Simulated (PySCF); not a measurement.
# LiBr (SMILES [Li][Br]) at 6 levels

Aim: a comparison of 6 runs (B3LYP/6-31G*, BLYP/aug-cc-pVTZ, PBE0/aug-cc-pVTZ, TPSS/aug-cc-pVTZ, revPBE/aug-cc-pVTZ, wB97M-V/aug-cc-pVTZ) of LiBr. Input form: a Python script.

Program for the calculation: PySCF 2.14.0.

2 further runs of the same task are left out: 2 set aside as unsound or not needed.

**Experimental background.**

**Q: How long is the bond?**
A: The equilibrium Li–Br distance in the gas-phase molecule is $2.17$ Å, a compiled value [4]. The rotational constant of the $X\,^1\Sigma^+$ ground state, compiled from molecular spectroscopy, is $B_e = 0.5554\ \mathrm{cm^{-1}}$ [6]. The two agree if the lithium is $^7\mathrm{Li}$; with $^6\mathrm{Li}$ the constant would be about 15% larger at the same distance.

**Q: What is the vibrational frequency?**
A: The compiled harmonic constant of the ground state is $\omega_e = 563.2\ \mathrm{cm^{-1}}$ [6]. Another reference work gives $563\ \mathrm{cm^{-1}}$ as the fundamental [1]. That label is doubtful, because anharmonicity puts the fundamental several $\mathrm{cm^{-1}}$ below $\omega_e$. A calculated harmonic frequency is best set beside the first value.

**Q: How strong is the bond?**
A: Reference works give a dissociation energy $D_e$ of $423\ \mathrm{kJ/mol}$, to neutral atoms rather than ions [1], a diatomic bond strength of $418\ \mathrm{kJ/mol}$ [2], and an experimental bond energy of $101\ \mathrm{kcal/mol}$ [3]. In common units these span about $5\ \mathrm{kJ/mol}$, so they suit a general comparison better than a fine test.

**Q: How large is the dipole moment?**
A: Compiled gas-phase values are $7.23$ D [4], $7.27$ D [5] and $24.26 \times 10^{-30}\ \mathrm{C\,m}$ [1]. The last equals the second after conversion, and the whole spread is below 1%.

**Q: What is known of the field gradient at bromine?**
A: The $^{79}\mathrm{Br}$ quadrupole coupling has a magnitude of $37.2\ \mathrm{MHz}$ in a compilation from 1955 [7]. This is an old value, and it does not fix the sign of the gradient.

Sources

[1] a printed reference work, on ionic bonding in gas-phase alkali halide molecules
[2] a printed reference work, on melting points, boiling points and bond dissociation energies
[3] a printed reference work, on polar covalence and bond energies of gaseous halides
[4] a printed reference work, on thermodynamic properties and molecular dipole moments tables
[5] a printed reference work, on bond lengths and dipole moments of small molecules
[6] a printed reference work, on spectroscopic constants of diatomic molecules
[7] a printed reference work, on nuclear quadrupole coupling in diatomic halides

The runs below aren't set against these values.

## Step 1: The system as given

LiBr has 2 atoms, charge 0, and is taken as a singlet. SMILES: `[Li][Br]`. The Li1–Br2 distance was set to 3.257 Å, away from the relaxed value.

Bond lengths: Li1–Br2 3.257 Å.

## Step 2: A single-point energy at B3LYP/6-31G(d) (spherical functions) (run 1)

File start.xyz:

```xyz
2

Li    -1.835319     0.585506    -0.954210
Br     0.939700    -0.337900     0.480100
```

File calc.py:

```python
from pyscf import gto, dft

system = gto.M(
    atom='start.xyz',
    basis='6-31g*',
    max_memory=1860,
    verbose=3,
    spin=0,
    charge=0,
)

ks = dft.RKS(system)
ks.xc = 'b3lyp'
ks.conv_tol = 1e-10
ks.grids.level = 5
ks.kernel()
if not ks.converged:
    ks = ks.newton().run(ks.mo_coeff, ks.mo_occ)

e_tot = ks.e_tot
print('Final energy', e_tot)
```

Launch:

```bash
$ OMP_NUM_THREADS=1 python calc.py
```

What it wrote:

```text
converged SCF energy = -2581.42502139911
Final energy -2581.425021399111
```

It took 2.9 s on 1 thread of Arm Neoverse V2, shared host; peak memory 0.25 GiB.

## Step 3: A single-point energy at BLYP/aug-cc-pVTZ (run 2)

File calc.py:

```python
from pyscf import gto, dft

mol = gto.M(
    atom='''
Li    -1.835319     0.585506    -0.954210
Br     0.939700    -0.337900     0.480100
''',
    verbose=4,
    basis='aug-cc-pvtz',
    charge=0,
    max_memory=1860,
)

ks = dft.RKS(mol)
ks.xc = 'blyp'
ks.conv_tol = 1e-10
ks.grids.level = 5
ks.kernel()
if not ks.converged:
    ks = ks.newton().run(ks.mo_coeff, ks.mo_occ)

e_final = ks.e_tot
print('E(%s) = %.9f' % ('BLYP', e_final))
```

Launch:

```bash
$ OMP_NUM_THREADS=1 python calc.py
```

What it wrote:

```text
PySCF version 2.14.0

[INPUT] num. atoms = 2
[INPUT] num. electrons = 38
[INPUT] charge = 0
[INPUT] spin (= nelec alpha-beta = 2S) = 0
[INPUT] symmetry False subgroup None
[INPUT] Mole.unit = angstrom
[INPUT] Symbol           X                Y                Z      unit          X                Y                Z       unit  Magmom
[INPUT]  1 Li    -1.835319000000   0.585506000000  -0.954210000000 AA   -3.468250261211   1.106445984290  -1.803195565321 Bohr   0.0
[INPUT]  2 Br     0.939700000000  -0.337900000000   0.480100000000 AA    1.775775639254  -0.638538457491   0.907257512404 Bohr   0.0

nuclear repulsion = 17.0576559331494
number of shells = 27
number of NR pGTOs = 186
number of NR cGTOs = 105
basis = aug-cc-pvtz
ecp = {}

******** <class 'pyscf.dft.rks.RKS'> ********
method = RKS
initial guess = minao
damping factor = 0
level_shift factor = 0
DIIS = <class 'pyscf.scf.diis.CDIIS'>
diis_start_cycle = 1
diis_space = 8
diis_damp = 0
SCF conv_tol = 1e-10
SCF conv_tol_grad = None
SCF max_cycles = 50
direct_scf = True
direct_scf_tol = 1e-13
XC library pyscf.dft.libxc version 7.0.0
    S. Lehtola, C. Steigemann, M. J.T. Oliveira, and M. A.L. Marques.,  SoftwareX 7, 1–5 (2018)
XC functionals = blyp
    A. D. Becke.,  Phys. Rev. A 38, 3098 (1988)
    C. Lee, W. Yang, and R. G. Parr.,  Phys. Rev. B 37, 785 (1988)
    B. Miehlich, A. Savin, H. Stoll, and H. Preuss.,  Chem. Phys. Lett. 157, 200 (1989)
radial grids:
    Treutler-Ahlrichs [JCP 102, 346 (1995); DOI:10.1063/1.469408] (M4) radial grids

becke partition: Becke, JCP 88, 2547 (1988); DOI:10.1063/1.454033
pruning grids: <function nwchem_prune>
grids dens level: 5
symmetrized grids: False
atomic radii adjust function: <function treutler_atomic_radii_adjust>
small_rho_cutoff = 0
Set gradient conv threshold to 1e-05
Initial guess from minao.
tot grids = 86312
init E= -2580.62518751958
  HOMO = -0.285195402212907  LUMO = -0.0947454117133328  gap/eV = 5.18241
cycle= 1 E= -2581.72537722301  delta_E= -1.1  |g|= 0.313  |ddm|= 1.26

WARN: HOMO -0.0756459203813463 == LUMO -0.0756453330674751

cycle= 2 E= -2579.93549925457  delta_E= 1.79  |g|= 1.69  |ddm|= 2.82
  HOMO = -0.144174635317807  LUMO = -0.0941576239769488  gap/eV = 1.36103
cycle= 3 E= -2581.76161588404  delta_E= -1.83  |g|= 0.174  |ddm|= 2.64
  HOMO = -0.153785239207057  LUMO = -0.116376247013276  gap/eV = 1.01795
cycle= 4 E= -2581.77265553497  delta_E= -0.011  |g|= 0.0398  |ddm|= 0.143
  HOMO = -0.16463536972864  LUMO = -0.116377718266378  gap/eV = 1.31316
cycle= 5 E= -2581.77350790421  delta_E= -0.000852  |g|= 0.0129  |ddm|= 0.0882
  HOMO = -0.16404093492695  LUMO = -0.115494882930041  gap/eV = 1.32101
cycle= 6 E= -2581.77354944648  delta_E= -4.15e-05  |g|= 0.00274  |ddm|= 0.00878
  HOMO = -0.163678137890259  LUMO = -0.115731037111259  gap/eV = 1.30471
cycle= 7 E= -2581.77355373675  delta_E= -4.29e-06  |g|= 0.00107  |ddm|= 0.00687
  HOMO = -0.163804545819016  LUMO = -0.115755017498845  gap/eV = 1.30749
cycle= 8 E= -2581.77355427995  delta_E= -5.43e-07  |g|= 6.16e-05  |ddm|= 0.00167
  HOMO = -0.163797239405325  LUMO = -0.115745854852437  gap/eV = 1.30754
cycle= 9 E= -2581.77355428122  delta_E= -1.27e-09  |g|= 7.54e-06  |ddm|= 6.12e-05
  HOMO = -0.163796150358571  LUMO = -0.115744817240591  gap/eV = 1.30754
cycle= 10 E= -2581.77355428128  delta_E= -5.87e-11  |g|= 6.82e-07  |ddm|= 1.77e-05
  HOMO = -0.163796460967363  LUMO = -0.115744679520987  gap/eV = 1.30756
Extra cycle  E= -2581.77355428128  delta_E= -5.91e-12  |g|= 1.68e-06  |ddm|= 3.75e-06
converged SCF energy = -2581.77355428128
E(BLYP) = -2581.773554281
```

Wall time 7.8 s (1 thread of Arm Neoverse V2, shared host); peak memory 0.51 GiB.

Runs 3 to 4 aren't shown in full; the table further down has their settings and results.

## Step 4: The energy at revPBE/aug-cc-pVTZ (run 5)

File job.py:

```python
from pyscf import gto, dft

mol = gto.M(
    atom=[
    ('Li', (-1.835319, 0.585506, -0.954210)),
    ('Br', (0.939700, -0.337900, 0.480100)),
],
    basis='aug-cc-pvtz',
    max_memory=1860,
    verbose=3,
    charge=0,
)

mf = dft.RKS(mol)
mf.xc = 'revpbe'
mf.conv_tol = 1e-10
mf.grids.level = 5
mf.kernel()
if not mf.converged:
    mf = mf.newton().run(mf.mo_coeff, mf.mo_occ)

energy = mf.e_tot
print('E = %.10f Eh' % energy)
```

Launch:

```bash
$ OMP_NUM_THREADS=1 python job.py
```

What it wrote:

```text
converged SCF energy = -2581.52578556284
E = -2581.5257855628 Eh
```

Run time: 8.1 s. Hardware: 1 thread of Arm Neoverse V2, shared host; peak memory 0.5 GiB.

## Step 5: A single-point energy at wB97M-V/aug-cc-pVTZ (run 6)

File calc.py:

```python
from pyscf import gto, dft

mol = gto.Mole()
mol.atom = '''
Li  -1.835319   0.585506  -0.954210
Br   0.939700  -0.337900   0.480100
'''
mol.max_memory = 1860
mol.basis = 'aug-cc-pvtz'
mol.spin = 0
mol.verbose = 4
mol.build()

mf = dft.RKS(mol)
mf.xc = 'wb97m-v'
mf.nlcgrids.level = 1
mf.conv_tol = 1e-10
mf.grids.level = 5
mf.kernel()
if not mf.converged:
    mf = mf.newton().run(mf.mo_coeff, mf.mo_occ)

e_final = mf.e_tot
print('E = %.10f Eh' % e_final)
```

Launch:

```bash
$ OMP_NUM_THREADS=1 python calc.py
```

What it wrote:

```text
PySCF version 2.14.0

[INPUT] num. atoms = 2
[INPUT] num. electrons = 38
[INPUT] charge = 0
[INPUT] spin (= nelec alpha-beta = 2S) = 0
[INPUT] symmetry False subgroup None
[INPUT] Mole.unit = angstrom
[INPUT] Symbol           X                Y                Z      unit          X                Y                Z       unit  Magmom
[INPUT]  1 Li    -1.835319000000   0.585506000000  -0.954210000000 AA   -3.468250261211   1.106445984290  -1.803195565321 Bohr   0.0
[INPUT]  2 Br     0.939700000000  -0.337900000000   0.480100000000 AA    1.775775639254  -0.638538457491   0.907257512404 Bohr   0.0

nuclear repulsion = 17.0576559331494
number of shells = 27
number of NR pGTOs = 186
number of NR cGTOs = 105
basis = aug-cc-pvtz
ecp = {}

******** <class 'pyscf.dft.rks.RKS'> ********
method = RKS
initial guess = minao
damping factor = 0
level_shift factor = 0
DIIS = <class 'pyscf.scf.diis.CDIIS'>
diis_start_cycle = 1
diis_space = 8
diis_damp = 0
SCF conv_tol = 1e-10
SCF conv_tol_grad = None
SCF max_cycles = 50
direct_scf = True
direct_scf_tol = 1e-13
XC library pyscf.dft.libxc version 7.0.0
    S. Lehtola, C. Steigemann, M. J.T. Oliveira, and M. A.L. Marques.,  SoftwareX 7, 1–5 (2018)
XC functionals = wb97m-v
radial grids:
    Treutler-Ahlrichs [JCP 102, 346 (1995); DOI:10.1063/1.469408] (M4) radial grids

becke partition: Becke, JCP 88, 2547 (1988); DOI:10.1063/1.454033
pruning grids: <function nwchem_prune>
grids dens level: 5
symmetrized grids: False
atomic radii adjust function: <function treutler_atomic_radii_adjust>
** Following is NLC and NLC Grids **
NLC functional = wb97m-v
radial grids:
    Treutler-Ahlrichs [JCP 102, 346 (1995); DOI:10.1063/1.469408] (M4) radial grids

becke partition: Becke, JCP 88, 2547 (1988); DOI:10.1063/1.454033
pruning grids: <function nwchem_prune>
grids dens level: 1
symmetrized grids: False
atomic radii adjust function: <function treutler_atomic_radii_adjust>
small_rho_cutoff = 0
Set gradient conv threshold to 1e-05
Initial guess from minao.
tot grids = 86312
tot grids = 12416
init E= -2580.32028017493
  HOMO = -0.379708700560985  LUMO = -0.0850328923149699  gap/eV = 8.01854
cycle= 1 E= -2581.55985824655  delta_E= -1.24  |g|= 0.256  |ddm|= 1.13
  HOMO = -0.208234922375832  LUMO = -0.0836327079383081  gap/eV = 3.39060
cycle= 2 E= -2581.5862757739  delta_E= -0.0264  |g|= 0.208  |ddm|= 0.511
  HOMO = -0.275080743137481  LUMO = -0.0738660966165927  gap/eV = 5.47533
cycle= 3 E= -2581.59664422138  delta_E= -0.0104  |g|= 0.0359  |ddm|= 0.152
  HOMO = -0.28378079367534  LUMO = -0.0718591176267847  gap/eV = 5.76668
cycle= 4 E= -2581.5967932701  delta_E= -0.000149  |g|= 0.00753  |ddm|= 0.0377
  HOMO = -0.287828999712438  LUMO = -0.0706530186719254  gap/eV = 5.90966
cycle= 5 E= -2581.59682150592  delta_E= -2.82e-05  |g|= 0.00128  |ddm|= 0.0173
  HOMO = -0.287939740639834  LUMO = -0.0703513513726404  gap/eV = 5.92088
cycle= 6 E= -2581.59682290486  delta_E= -1.4e-06  |g|= 0.000487  |ddm|= 0.00283
  HOMO = -0.288015569354929  LUMO = -0.0703097881270218  gap/eV = 5.92408
cycle= 7 E= -2581.5968231017  delta_E= -1.97e-07  |g|= 9.75e-05  |ddm|= 0.00105
  HOMO = -0.288028861188269  LUMO = -0.0702919746265143  gap/eV = 5.92492
cycle= 8 E= -2581.59682311924  delta_E= -1.75e-08  |g|= 2.15e-05  |ddm|= 0.000389
  HOMO = -0.288028057293799  LUMO = -0.0702891493760402  gap/eV = 5.92498
cycle= 9 E= -2581.59682312033  delta_E= -1.09e-09  |g|= 5.36e-06  |ddm|= 9.94e-05
  HOMO = -0.288029050312223  LUMO = -0.0702894859562386  gap/eV = 5.92500
cycle= 10 E= -2581.59682312042  delta_E= -8.46e-11  |g|= 1.33e-06  |ddm|= 3.16e-05
  HOMO = -0.288029430727159  LUMO = -0.0702892674443407  gap/eV = 5.92501
Extra cycle  E= -2581.59682312043  delta_E= -1.14e-11  |g|= 6.59e-07  |ddm|= 4.14e-06
converged SCF energy = -2581.59682312043
E = -2581.5968231204 Eh
```

Run time: 35 s. Hardware: 1 thread of Arm Neoverse V2, shared host; peak memory 0.58 GiB.

## Step 6: All runs side by side

```csv
run,level,nlc grid,energy (Eh),dipole moment (D),HOMO energy (eV),LUMO energy (eV),wall time
1,B3LYP/6-31G* (spherical functions),–,-2581.425021,11.53,-5.27,-2.77,2.9 s
2,BLYP/aug-cc-pVTZ,–,-2581.773554,11.30,-4.46,-3.15,7.8 s
3,PBE0/aug-cc-pVTZ,–,-2581.428923,11.98,-5.66,-2.47,7.8 s
4,TPSS/aug-cc-pVTZ,–,-2581.660729,11.61,-4.61,-2.90,16 s
5,revPBE/aug-cc-pVTZ,–,-2581.525786,11.42,-4.53,-3.10,8.1 s
6,wB97M-V/aug-cc-pVTZ,1,-2581.596823,12.13,-7.84,-1.91,35 s
```

## Step 7: Outcome

```
            quantity           value
 run 6: total energy  -2581.59682 Eh
run 6: dipole moment         12.13 D
  run 6: HOMO energy        -7.84 eV
  run 6: LUMO energy        -1.91 eV
run 6: HOMO–LUMO gap         5.93 eV
```

In words: The dipole moment (its size) runs from 11.30 D (BLYP/aug-cc-pVTZ) to 12.13 D (wB97M-V/aug-cc-pVTZ). The HOMO–LUMO gap runs from 1.31 eV (BLYP/aug-cc-pVTZ) to 5.93 eV (wB97M-V/aug-cc-pVTZ). Totals of different functionals can't be ranked against each other. All runs together took 78 s, the longest 35 s.
